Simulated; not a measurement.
# MnCl2: states over the whole Brillouin zone

Is MnCl2 a metal, and what do its states look like over the zone? Levels and slopes are computed on a dense mesh; the geometry is as given.

The COD entry's cell or inner coordinates are ideal or old and differ from later refinements, so a difference from it is no clean test against experiment.

Computed with an electronic-structure code (DFT PBE, scalar-relativistic, plane waves, PAW; levels and slopes on a dense k mesh at the converged density, unless a step's input says otherwise).

**Experimental background.**

MnCl$_2$, layered rhombohedral solid ($R\bar{3}m$)

Q: What is the formation enthalpy?
A: Reference works give $-115.245$ kcal/mol at 0 K [1], and $-115.19$ [2] and $-115.03$ kcal/mol [3] at 298.15 K, all from the elements. The two room-temperature figures differ by 0.16 kcal/mol. That difference is small against the usual error of a calculated formation energy.

Q: What is known of cohesion against free ions?
A: A Born-Haber cycle gives a compiled lattice energy of 599.6 kcal/mol relative to gaseous ions [7]. It rests on older thermochemical data, and it is not an atomization energy.

Q: How dense is the solid, and what is its entropy?
A: The compiled density is 2.98 g/cm$^3$ [4], and the standard molar entropy of the crystal is 118.2 J/(mol K) [5]. Zero-point motion and thermal expansion make the real crystal less dense than a static one, by roughly one or two percent.

Q: How does it behave magnetically?
A: It orders antiferromagnetically at 1.96 K, a compiled value [6]; this is the upper of two successive magnetic transitions, the second lying near 1.8 K. Susceptibility of the solid compound gives an effective paramagnetic moment of 5.75 $\mu_\mathrm{B}$ per Mn(II), also compiled [8]. For a high-spin $d^5$ ion the effective moment exceeds the static site moment, which is about 5 $\mu_\mathrm{B}$ in the ionic limit, so the two are not to be equated.

Sources

[1] a printed reference work, on thermochemical properties of magnesium and manganese compounds
[2] a printed reference work, on thermochemical data of solid and liquid halides
[3] a printed reference work, on standard thermochemical properties of inorganic compounds
[4] a printed reference work, on physical properties of inorganic compounds
[5] a printed reference work, on standard thermodynamic properties of inorganic substances
[6] a printed reference work, on antiferromagnetic ordering temperatures of transition metal salts
[7] a printed reference work, on lattice energies of ionic metal halides
[8] a printed reference work, on magnetic moments of iron-group ions and complexes

The runs below aren't set against these values.

## (1) Starting point

The structure is trigonal, space group R-3m (No. 166). The conventional cell has a = 3.686 Å, b = 3.686 Å, c = 17.470 Å, α = 90.00°, β = 90.00°, γ = 120.00°. Mn (site symmetry -3m) has 6 Cl at 2.58 Å as nearest neighbours. Cl (site symmetry 3m) is surrounded by 3 Mn at 2.58 Å.

As a file:

```xyz
3
Lattice="1.8430 1.0641 5.8233 -1.8430 1.0641 5.8233 0.0000 -2.1281 5.8233" Properties=species:S:1:pos:R:3 pbc="T T T"
Mn    0.0000    0.0000    0.0000
Cl    0.0000    0.0000    4.3675
Cl    0.0000    0.0000   13.1025
```

The structure comes from the Crystallography Open Database and is not relaxed.

## (2) The run

input.yaml

```yaml
crystal:
  lattice:
    - [1.843, 1.06405655, 5.82333333]
    - [-1.843, 1.06405655, 5.82333333]
    - [0.0, -2.12811309, 5.82333333]
  atoms:
    - { symbol: Mn, position: [0.0, 0.0, 0.0], spin: 4.0 }
    - { symbol: Cl, position: [0.25, 0.25, 0.25] }
    - { symbol: Cl, position: [0.75, 0.75, 0.75] }
basis:
  ecutwfc: 420
kpoints:
  mp_grid: { grid: [12, 12, 12] }
hamiltonian:
  xc: pbe
scf:
  occupations: { method: gaussian, width: 0.05 }
output:
  forces: true
  eigenvalues: true
  eigenstates:
    nscf_kmesh: { grid: [18, 18, 18] }
    top_band: c6
    de_dk: true
    localisation: true
  stress: true
  populations: true
checkpoint:
  write: ck
  compress: false
  write_wavefunctions: false
  write_every: 100000
magnetization:
  spin_polarized: true
```

Started as:

```console
$ dft run input.yaml --threads 1 --pin off --max-ram 3072MiB --backend cpu --events-out ev --progress --plain --runs-dir out
```

The program printed:

```text
Warning: RAYON_NUM_THREADS=1 ignored (pool sized by the plan → 1); use --threads N
basis.fft_grid_basis auto: the FFT boxes are laid along the combinations [[1, 0, -1], [0, 1, -1], [0, 0, 1]] of the cell's own vectors, 3.686, 3.686 and 6.200 Å long. The dense box has 25×25×45 points. Along the cell's own vectors, as sized, it would have 45×45×45, 3.24 times as many. Of the 12 symmetry operations that the crystal satisfies within crystal.symmetry.tolerance (time reversal apart; of a slab, those that keep its plane) the dense box along the cell's own vectors carries 12, and the one as laid loses 8 of those. basis.fft_grid_basis: typed keeps the cell's own vectors: state it where this run's energies or levels are differenced outside the engine with another run's, or held beside a run that keeps those vectors.
Engine: dft, x86_64-unknown-linux-gnu
Pseudopotentials: kind: paw
Pseudopotential: Mn, paw, valence charge 15, recommended cutoff 420 eV (normal), Mn.paw
Pseudopotential: Cl, paw, valence charge 7, recommended cutoff 420 eV (normal), Cl.paw
Functional definition: PBE
  parameter kappa = 0.804
  parameter beta = 0.06672455060314922
  exchange = pbe_x(kappa = kappa, mu = beta*pi^2/3)
  correlation = pbe_c(beta = beta)
Crystal: 3 atoms, lattice volume = 68.519 Å³
Basis set: ecut = 420 eV, 1333 PW (Γ), FFT grids on a1−a3, a2−a3, a3, exchange–correlation on 50×50×90 points (8 copies of the dense FFT grid, shifted against one another)
Bands: 21, of which v1, the nominal top of the filled ones, is band 15 counted from 1 (14 counted from 0)
Symmetry: 12 space group operations
Space group: R-3m (ITA 166), of the structure as read, at distance tolerance 4.1e-5 Å
Magnetic group: BNS 166.97 (UNI 1327), of the structure as read, at distance tolerance 4.1e-5 Å
k-points: 189 of 1728
Non-local potential: Mn, projectors of the file, l = 0: 3, l = 1: 2, l = 2: 3, l = 3: 1
Non-local potential: Cl, projectors of the file, l = 0: 2, l = 1: 2, l = 2: 2
PAW form: soft (Blöchl's): semilocal exchange-correlation on the pseudo side does not see the compensation charge
PAW one-centre angular grid: Mn, 590 points (default); XC on 64 Gauss nodes
PAW one-centre angular grid: Cl, 110 points (default); XC on 64 Gauss nodes
Initial density: superposition of atomic densities (chi_scale 0.1, normalization cell, long waves kept (reshape's long-wave potential 0.22 eV rms))
Starting moments: Σ|m| = 4 μB on 1 of 3 sites
Initial wavefunctions: pseudopotential atomic-orbital guess
Functional: x = pbe(κ = 0.804, μ = 0.2195149727645171), c = pbe(β = 0.06672455060314922)
SCF iter   1: F=—  HF=-6063.647650 eV  |F-HF|=—  |Δ(HF+E_count)|=         —  Δρ=1.03e-1 (↑1.03e-1 ↓8.49e-2)  dr2=3.32e1  dr2_m=1.46e-1  M=4.131 μB ∫|m|=4.131 μB  β_m=0.30  ethr=3.10e-3  ⟨swp⟩=5.8  Hψ=35927  notcnv=0
Mixer restart at iter 1: flushing history
preconditioner: auto → Kerker (q_TF=auto, 2.364 Å⁻¹)  [metal: Δε(μ)=0.000 eV  Ē_g=9.437 eV  σ=0.050 eV  W_gap=0.00  n_scr=16 (ndim 8)  ℏωp=20.6 eV  f_vac=0.043  D(μ)=9.37/eV (n_scr^D=134)]
spin=Collinear: Kerker preconditioning applied to the charge; magnetization (m = ρ↑ − ρ↓) channel mixes plain (no charge-response kernel on spin).
SCF iter   2: F=—  HF=-6062.092947 eV  |F-HF|=—  |Δ(HF+E_count)|=    1.55e0  Δρ=5.45e-2 (↑5.45e-2 ↓2.36e-2)  dr2=4.62e0  dr2_m=7.02e-1  M=5.000 μB ∫|m|=5.000 μB  β_m=0.35  ethr=3.10e-3  ⟨swp⟩=3.1  Hψ=20283  notcnv=0  defer=436
preconditioner: auto → none  [insulator: Δε(μ)=0.647 eV  Ē_g=10.036 eV  σ=0.050 eV  W_gap=1.00  n_scr=16 (ndim 8)  ℏωp=20.6 eV  f_vac=0.033  D(μ)=0.00/eV (n_scr^D=0)  ε∞_Penn≈5.2]
SCF iter   3: F=—  HF=-6061.062817 eV  |F-HF|=—  |Δ(HF+E_count)|=    1.03e0  Δρ=2.15e-2 (↑2.15e-2 ↓2.07e-2)  dr2=1.54e-1  dr2_m=2.36e-1  M=5.000 μB ∫|m|=5.000 μB  β_m=0.45  ethr=3.10e-3  ⟨swp⟩=3.0  Hψ=16113  notcnv=0  defer=683
SCF iter   4: F=—  HF=-6060.871578 eV  |F-HF|=—  |Δ(HF+E_count)|=         —  Δρ=1.13e-2 (↑6.92e-3 ↓1.13e-2)  dr2=2.82e-2  dr2_m=4.42e-2  M=5.000 μB ∫|m|=5.000 μB  β_m=0.45  ethr=5.32e-4  ⟨swp⟩=2.5  Hψ=14980  notcnv=0  defer=701
Mixer restart at iter 4: flushing history
SCF iter   5: F=—  HF=-6060.929719 eV  |F-HF|=—  |Δ(HF+E_count)|=   5.81e-2  Δρ=7.31e-3 (↑5.07e-3 ↓7.31e-3)  dr2=9.22e-3  dr2_m=2.24e-2  M=5.000 μB ∫|m|=5.000 μB  β_m=0.67  ethr=9.71e-5  ⟨swp⟩=2.4  Hψ=14411  notcnv=0  defer=703
SCF iter   6: F=—  HF=-6060.991798 eV  |F-HF|=—  |Δ(HF+E_count)|=   6.21e-2  Δρ=3.00e-3 (↑3.00e-3 ↓2.61e-3)  dr2=6.07e-3  dr2_m=4.30e-3  M=5.000 μB ∫|m|=5.000 μB  β_m=0.74  ethr=3.18e-5  ⟨swp⟩=2.5  Hψ=14941  notcnv=0  defer=707
SCF iter   7: F=—  HF=-6060.997711 eV  |F-HF|=—  |Δ(HF+E_count)|=   5.91e-3  Δρ=1.78e-3 (↑1.78e-3 ↓1.22e-3)  dr2=5.91e-3  dr2_m=1.19e-4  M=5.000 μB ∫|m|=5.000 μB  β_m=0.62  ethr=2.09e-5  ⟨swp⟩=2.0  Hψ=16372  notcnv=0  defer=711
SCF iter   8: F=—  HF=-6060.996005 eV  |F-HF|=—  |Δ(HF+E_count)|=   1.71e-3  Δρ=6.08e-4 (↑6.08e-4 ↓2.17e-4)  dr2=3.00e-4  dr2_m=2.77e-5  M=5.000 μB ∫|m|=5.000 μB  β_m=0.56  ethr=2.04e-5  ⟨swp⟩=2.0  Hψ=14838  notcnv=0  defer=711
SCF iter   9: F=—  HF=-6060.995938 eV  |F-HF|=—  |Δ(HF+E_count)|=   6.68e-5  Δρ=1.32e-4 (↑1.32e-4 ↓4.77e-5)  dr2=1.28e-5  dr2_m=2.74e-6  M=5.000 μB ∫|m|=5.000 μB  β_m=0.61  ethr=1.04e-6  ⟨swp⟩=2.0  Hψ=13996  notcnv=0  defer=711
SCF iter  10: F=—  HF=-6060.995940 eV  |F-HF|=—  |Δ(HF+E_count)|=   1.66e-6  Δρ=4.05e-5 (↑4.05e-5 ↓1.71e-5)  dr2=1.71e-6  dr2_m=2.34e-7  M=5.000 μB ∫|m|=5.000 μB  β_m=0.74  ethr=4.40e-8  ⟨swp⟩=2.3  Hψ=11828  notcnv=0  defer=711
SCF iter  11: F=—  HF=-6060.995942 eV  |F-HF|=—  |Δ(HF+E_count)|=   1.90e-6  Δρ=3.19e-6 (↑3.19e-6 ↓2.88e-6)  dr2=2.32e-9  dr2_m=4.84e-9  M=5.000 μB ∫|m|=5.000 μB  β_m=0.81  ethr=5.89e-9  ⟨swp⟩=2.1  Hψ=11313  notcnv=0  defer=711
SCF iter  12: F=—  HF=-6060.995942 eV  |F-HF|=—  |Δ(HF+E_count)|=   3.37e-9  Δρ=1.03e-6 (↑7.67e-7 ↓1.03e-6)  dr2=1.76e-9  dr2_m=2.17e-10  M=5.000 μB ∫|m|=5.000 μB  β_m=0.90  ethr=8.01e-12  ⟨swp⟩=2.0  Hψ=13427  notcnv=0  defer=711
SCF iter  13: F=—  HF=-6060.995942 eV  |F-HF|=—  |Δ(HF+E_count)|=  5.06e-10  Δρ=1.77e-7 (↑1.77e-7 ↓1.55e-7)  dr2=6.15e-11  dr2_m=6.06e-12  M=5.000 μB ∫|m|=5.000 μB  β_m=0.91  ethr=6.08e-12  ⟨swp⟩=2.0  Hψ=11000  notcnv=0  defer=711
SCF iter  14: F=—  HF=-6060.995942 eV  |F-HF|=—  |Δ(HF+E_count)|=  1.00e-11  Δρ=1.99e-8 (↑1.92e-8 ↓1.99e-8)  dr2=1.02e-12  dr2_m=5.16e-14  M=5.000 μB ∫|m|=5.000 μB  β_m=0.79  ethr=1.00e-12  ⟨swp⟩=1.7  Hψ=9453  notcnv=0  defer=711
SCF iter  15: F=-6060.995942 eV  HF=-6060.995942 eV  |F-HF|=9.09e-13  |Δ(HF+E_count)|=  9.09e-13  Δρ=9.73e-9 (↑7.75e-9 ↓9.73e-9)  dr2=2.72e-13  dr2_m=2.21e-14  M=5.000 μB ∫|m|=5.000 μB  ethr=1.00e-12  ⟨swp⟩=6.5  Hψ=38528  notcnv=0
SCF 1 converged in 15 iterations: F = -6060.995942 eV  dr2 = 2.72e-13
NSCF: frozen V_eff on 580 k-points
SCF converged after 15 iterations
Magnetization: 5.0000 μB (17.0000 up, 12.0000 down)
Absolute magnetization: 5.0000 μB (∫|ρ↑−ρ↓|, with the PAW one-centre terms)
Spin contamination: 0.0063 ħ² per cell (⟨S²⟩ above its minimum at these occupations)
Per-site moments (μB) at R_I (Å): [(4.41183296172976, 1.0636035558830907), (0.11335294670756293, 1.0636035558830907), (0.11335294670756303, 1.0636035558830907)]
Free energy (F): -6060.995942 eV
Harris-Foulkes:  -6060.995942 eV  (|F-HF|=9.09e-13)
Internal energy: -6060.995942 eV  (E = F + TS)
E sigma→0 (E₀):  -6060.995942 eV
Fermi energy:    5.628025 eV
--- Per-component energies (eV) ---
  E_band       = -405.851297
  E_kinetic    = 619.233580
  E_local      = -3515.473058  (includes V_loc(G=0)·N_el)
  E_nonlocal   = 311.584784
  E_hartree    = 1433.985681
  E_xc         = -323.807075
  E_vxc        = -383.971958  (∫ρ·V_xc dr)
  E_paw        = -2627.022107  (= ΣΔE_a)
  E_vpaw       = -305.196161  (= ΣTr[D̂ρ^β])
  E_aug_tail   = 0.000169  (compensation charges beyond the density's cutoff)
  E_ewald      = -1959.497915
  E_smearing   = -0.000000  (= −TS)
  E_closure    = 0.000000  (closes the sum)
  Σ components = -6060.995942   (vs F -6060.995942, Δ=0.00e0)
--- Forces (eV/Å), atoms counted from 1 ---
  atom   1  Mn     0.00000000     0.00000000    -0.00000000
  atom   2  Cl     0.00000000     0.00000000     0.53093384
  atom   3  Cl    -0.00000000    -0.00000000    -0.53093384
  max |Σ_I F_I| component: 6.44e-30 eV/Å
--- Stress (GPa, compression-positive) ---
       -0.430472       0.000000       0.000000
        0.000000      -0.430472      -0.000000
        0.000000      -0.000000      -1.071913
  P = ⅓ Tr σ = -0.6443 GPa (-6.443 kbar)
--- Band table (eV; the first three rows and the last of 378) ---
  k-point 0 ↑: bands = ["-76.1166", "-44.8719", "-44.8679", "-44.8679", "-10.5496", "-9.7877", "-0.3608", "1.0436", "1.0436", "2.7509", "2.7509", "2.9218", "2.9218", "3.0970", "3.1565", "4.6686", "4.6686", "8.0535", "10.0667", "13.2327", "13.2327"]
  k-point 1 ↑: bands = ["-76.1166", "-44.8718", "-44.8683", "-44.8680", "-10.5129", "-9.7802", "-0.2940", "0.9965", "1.0571", "2.4235", "2.5563", "2.8911", "3.0843", "3.0869", "3.2247", "4.5883", "4.6384", "8.3262", "10.3404", "12.8827", "13.3605"]
  k-point 2 ↑: bands = ["-76.1166", "-44.8717", "-44.8694", "-44.8683", "-10.4089", "-9.7606", "-0.1070", "0.8810", "1.0900", "1.7876", "2.3164", "2.8096", "2.9245", "3.2276", "3.3158", "4.4526", "4.5741", "8.9745", "10.9760", "12.3173", "13.6764"]
  k-point 188 ↓: bands = ["-71.2051", "-40.0514", "-40.0514", "-40.0467", "-10.1705", "-9.8936", "0.9982", "1.9782", "2.2111", "2.2111", "2.9275", "2.9275", "6.9329", "6.9329", "7.0556", "7.8744", "7.8744", "10.2846", "10.7162", "14.4268", "14.4268"]
--- Löwdin populations: 3 sites ---
  site symbol       q [e]    m [muB]
     0     Mn     13.8467     4.6715
     1     Cl      7.5038     0.1510
     2     Cl      7.5038     0.1510
  spilling = 0.005020 (of n_electrons = 29.000000)
--- Fermi surface from the table of eigenstates not read: on its mesh, or on one of the eight of every second point, the electrons fill whole bands (an insulator's do; a metal wants a denser output.eigenstates.nscf_kmesh) ---
```

Run time: 78 s. Hardware: 1 thread of Intel Xeon Platinum 8488C (Sapphire Rapids), shared host; peak memory 1 GiB.

The time includes the short passes below, which read the saved density.

## (3) What the table of eigenstates holds

Levels at named points, in eV from the valence-band top, on the 18×18×18 mesh:

| band | Γ | T | L | F | lowest | highest |
| --- | --- | --- | --- | --- | --- | --- |
| spin-up 16 | -0.11 | -0.02 | -0.35 | -0.04 | -0.67 | -0.02 |
| spin-up 17 | -0.11 | -0.02 | -0.23 | 0.00 | -0.33 | 0.00 |
| spin-down 13 | 2.15 | 2.16 | 1.88 | 1.71 | 1.71 | 2.42 |
| spin-down 14 | 2.15 | 2.16 | 2.66 | 2.67 | 2.15 | 2.67 |
| spin-down 15 | 2.37 | 2.28 | 2.72 | 2.73 | 2.28 | 2.73 |

## (4) Curvature at the band extrema

A second pass solves small stars of points around each extremum from the saved density; its log was not kept.

input.yaml

```yaml
crystal:
  lattice:
    - [1.843, 1.06405655, 5.82333333]
    - [-1.843, 1.06405655, 5.82333333]
    - [0.0, -2.12811309, 5.82333333]
  atoms:
    - { symbol: Mn, position: [0.0, 0.0, 0.0], spin: 4.0 }
    - { symbol: Cl, position: [0.25, 0.25, 0.25] }
    - { symbol: Cl, position: [0.75, 0.75, 0.75] }
basis:
  ecutwfc: 420
kpoints:
  mp_grid: { grid: [12, 12, 12] }
hamiltonian:
  xc: pbe
scf:
  occupations: { method: gaussian, width: 0.05 }
checkpoint:
  read: start.run
  post_process_only: true
magnetization:
  spin_polarized: true
output:
  eigenstates:
    kpoints:
      - [0.0, 0.5, 0.5]
      - [0.0035199, 0.4964801, 0.5]
      - [-0.0035199, 0.5035199, 0.5]
      - [0.0020322, 0.5020322, 0.4959356]
      - [-0.0020322, 0.4979678, 0.5040644]
      - [0.0111217, 0.5111217, 0.5111217]
      - [-0.0111217, 0.4888783, 0.4888783]
      - [0.5, 0.5, 0.5]
      - [0.5035199, 0.4964801, 0.5]
      - [0.4964801, 0.5035199, 0.5]
      - [0.5020322, 0.5020322, 0.4959356]
      - [0.4979678, 0.4979678, 0.5040644]
      - [0.5111217, 0.5111217, 0.5111217]
      - [0.4888783, 0.4888783, 0.4888783]
      - [0.0, 0.5, 0.5]
      - [0.0035199, 0.4964801, 0.5]
      - [-0.0035199, 0.5035199, 0.5]
      - [0.0020322, 0.5020322, 0.4959356]
      - [-0.0020322, 0.4979678, 0.5040644]
      - [0.0111217, 0.5111217, 0.5111217]
      - [-0.0111217, 0.4888783, 0.4888783]
    top_band: c6
    de_dk: true
```

Valence band: three equivalent maxima at F (spin up), principal masses 0.76, 2.19 and 6.80 mₑ; one maximum at T (spin up), 0.02 eV below the edge, two bands meeting there, with masses along x of 0.64 and 4.50 mₑ.

Conduction band: three equivalent minima at F (spin down), principal masses 0.82, 1.68 and 4.46 mₑ.

## (5) Outcome

```
         quantity                                                                              value
              gap                                                                    1.71 eV, direct
      valence top    three equivalent maxima at F (spin up), principal masses 0.76, 2.19 and 6.80 mₑ
conduction bottom  three equivalent minima at F (spin down), principal masses 0.82, 1.68 and 4.46 mₑ
```

In words: The gap is direct, 1.71 eV at this level of theory, which underestimates gaps. Another valley lies within 0.05 eV of an edge, so the kind of gap can change with the cell or the functional. The magnetic order is the one reached from the typed starting moments, not necessarily the lowest. Spin-orbit coupling, left out here, would split the bands that meet at an edge and change their masses.
